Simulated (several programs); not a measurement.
# What each method gives for CdSe (P6_3mc)

Measured values to be reproduced:
- band gap: 1.74 eV (minimum gap, direct; 300 K; a printed reference work on structural, thermodynamic and electronic properties of semiconductors)
- volume: 28.06 Å³ an atom (from the lattice constants; hexagonal a; 300 K; a printed reference work on semiconductor material properties and physical constants tables)

A 4-atom cell of CdSe started from a crystallographic database, relaxed with r2SCAN in the unnamed code, was computed with several methods. Space group P6_3mc (No. 186), hexagonal; a = 4.341 Å, c = 7.077 Å in the conventional setting, 28.87 Å³ an atom. Cd has 4 Se at 2.66 Å; Se has 4 Cd at 2.66 Å. The values are computed, spin-unpolarised.

Space group P6_3mc (No. 186). a = 4.341 Å, b = 4.341 Å, c = 7.077 Å, α = 90.00°, β = 90.00°, γ = 120.00°
```tsv
atom	site	symmetry	x	y	z
Cd	2b	3m.	0.3333	0.6667	0.0045
Se	2b	3m.	0.3333	0.6667	0.3805
```

Gaps and times are for a single point on this cell; volume and bulk modulus come from each method's own relaxation or energy curve at fixed shape, which is too stiff where a cell has free coordinates or axes. Times are rough, from shared hosts (Arm Neoverse V1; NVIDIA H100 80GB HBM3). A dagger marks a closed or tiny gap in a crystal that DFT finds insulating: a failure of the method or a wrong SCF state. A double dagger marks a value from a curve with shape and coordinates held. PM6 (MOPAC), PM7 (MOPAC), GFN1-xTB (tblite), GFN2-xTB (tblite) treat a cluster of cells at its zone centre, which samples few k points: where these miss a band edge, the gap comes out too large for that reason alone. Gaps from k meshes are read at a limited set of points (mesh, symmetry points, PBE's band edges), so each method's own least gap may be somewhat smaller. Force fields have no electrons; where one was fitted to this phase, its volume and modulus reflect the fit. xTB and the PM methods were fitted mostly to molecules, and can miss a solid's gap by electronvolts. Minimal bases can be far off for gaps. Times of the plane-wave ladder aren't listed, since it ran on unlike processors and cards. GLLB-SC's gap includes the derivative discontinuity. G0W0 is at finite bands, cutoff and mesh. d marks a direct gap, i an indirect one (no mark: not told apart), a dash a value that wasn't computed or didn't pass its checks.

| method | kind | gap (eV) | own volume (Å³/atom) | bulk modulus (GPa) | atoms computed | processor time |
| --- | --- | --- | --- | --- | --- | --- |
| PBEsol | semilocal | – | 28.14 | – | 4 | – |
| CdTeZnSeHgS0.sw (LAMMPS) | force field | – | 27.68 | 54‡ | 4 | – |
| CdTeSe.bop.table (LAMMPS) | force field | – | – | – | 4 | – |
| PM7 (MOPAC) | semi-empirical | 4.37 | 31.43‡ | 96‡ | cluster | – |
| PM6 (MOPAC) | semi-empirical | 2.41 | – | – | cluster | – |
| GFN1-xTB (tblite) | tight binding | 0.00† | 29.89‡ | 38‡ | cluster | – |
| light PBE (260 eV and a coarse mesh) | light plane-wave | 0.62 d | – | – | 4 | 4.2 s |
| GFN2-xTB (tblite) | tight binding | 2.80 | 31.33‡ | 22‡ | cluster | – |
| PBE/SZV (CP2K) | small basis | 0.84 d | 31.42‡ | 44‡ | 4 | – |
| PBE/DZVP (CP2K) | small basis | 0.61 d | 30.24‡ | 44‡ | 4 | – |
| PBE/single zeta (GPAW) | small basis | 0.66 d | – | – | 4 | – |
| PBE | semilocal | 0.61 d | 29.76 | 45‡ | 4 | – |
| G0W0@r2SCAN (180 eV screening cutoff) | many-body | 1.59 | – | – | 4 | – |
| LDA | semilocal | 0.33 d | – | – | 4 | – |
| r2SCAN | semilocal | 1.11 d | 28.87 | 51‡ | 4 | – |
| GLLB-SC (GPAW) | model potential | 1.46 | – | – | 4 | – |
| G0W0@PBE0 (180 eV screening cutoff) | many-body | 2.08 | – | – | 4 | – |
| G0W0@HSE06 (180 eV screening cutoff) | many-body | 1.88 | – | – | 4 | – |
| G0W0@PBE (260 eV screening cutoff) | many-body | 1.22 | – | – | 4 | – |
| PBE+SOC | semilocal | 0.49 d | – | – | 4 | – |
| HSE06 | hybrid | 1.54 d | – | – | 4 | – |
| PBE0 | hybrid | 2.14 d | – | – | 4 | – |

Against HSE06 (1.54 eV) and with closed or daggered gaps left aside, the nearest gap at the points sampled is that of G0W0@r2SCAN (180 eV screening cutoff) (+0.05 eV) and the farthest that of PM7 (MOPAC) (+2.83 eV). HSE06 is only a yardstick of convenience, and nearness to it can be luck.

Volumes against r2SCAN's: PBEsol -2.5 %, CdTeZnSeHgS0.sw (LAMMPS) -4.1 %, PBE +3.1 %.

Runs without a result: CdTeSe.bop.table (LAMMPS) (relaxation).

Comparison with experiment:
- Band gap, measured 1.74 eV: PM7 (MOPAC) +2.63 eV, PM6 (MOPAC) +0.67 eV, GFN1-xTB (tblite) -1.74 eV, light PBE (260 eV and a coarse mesh) -1.12 eV, GFN2-xTB (tblite) +1.06 eV, PBE/SZV (CP2K) -0.90 eV, PBE/DZVP (CP2K) -1.13 eV, PBE/single zeta (GPAW) -1.08 eV, PBE -1.13 eV, G0W0@r2SCAN (180 eV screening cutoff) -0.15 eV, LDA -1.41 eV, r2SCAN -0.63 eV, GLLB-SC (GPAW) -0.28 eV, G0W0@PBE0 (180 eV screening cutoff) +0.34 eV, G0W0@HSE06 (180 eV screening cutoff) +0.14 eV, G0W0@PBE (260 eV screening cutoff) -0.52 eV, PBE+SOC -1.25 eV, HSE06 -0.20 eV, PBE0 +0.40 eV.
- Volume, measured 28.06 Å³ an atom: PBEsol +0.3 %, CdTeZnSeHgS0.sw (LAMMPS) -1.4 %, PBE +6.0 %, r2SCAN +2.9 %.
The calculations are for a static lattice; samples hold vibrations, temperature and, in optical gaps, excitons. A measured value is shown where most reports agree with it, and only for the quantities listed.

Only the rows marked +SOC include spin-orbit coupling.
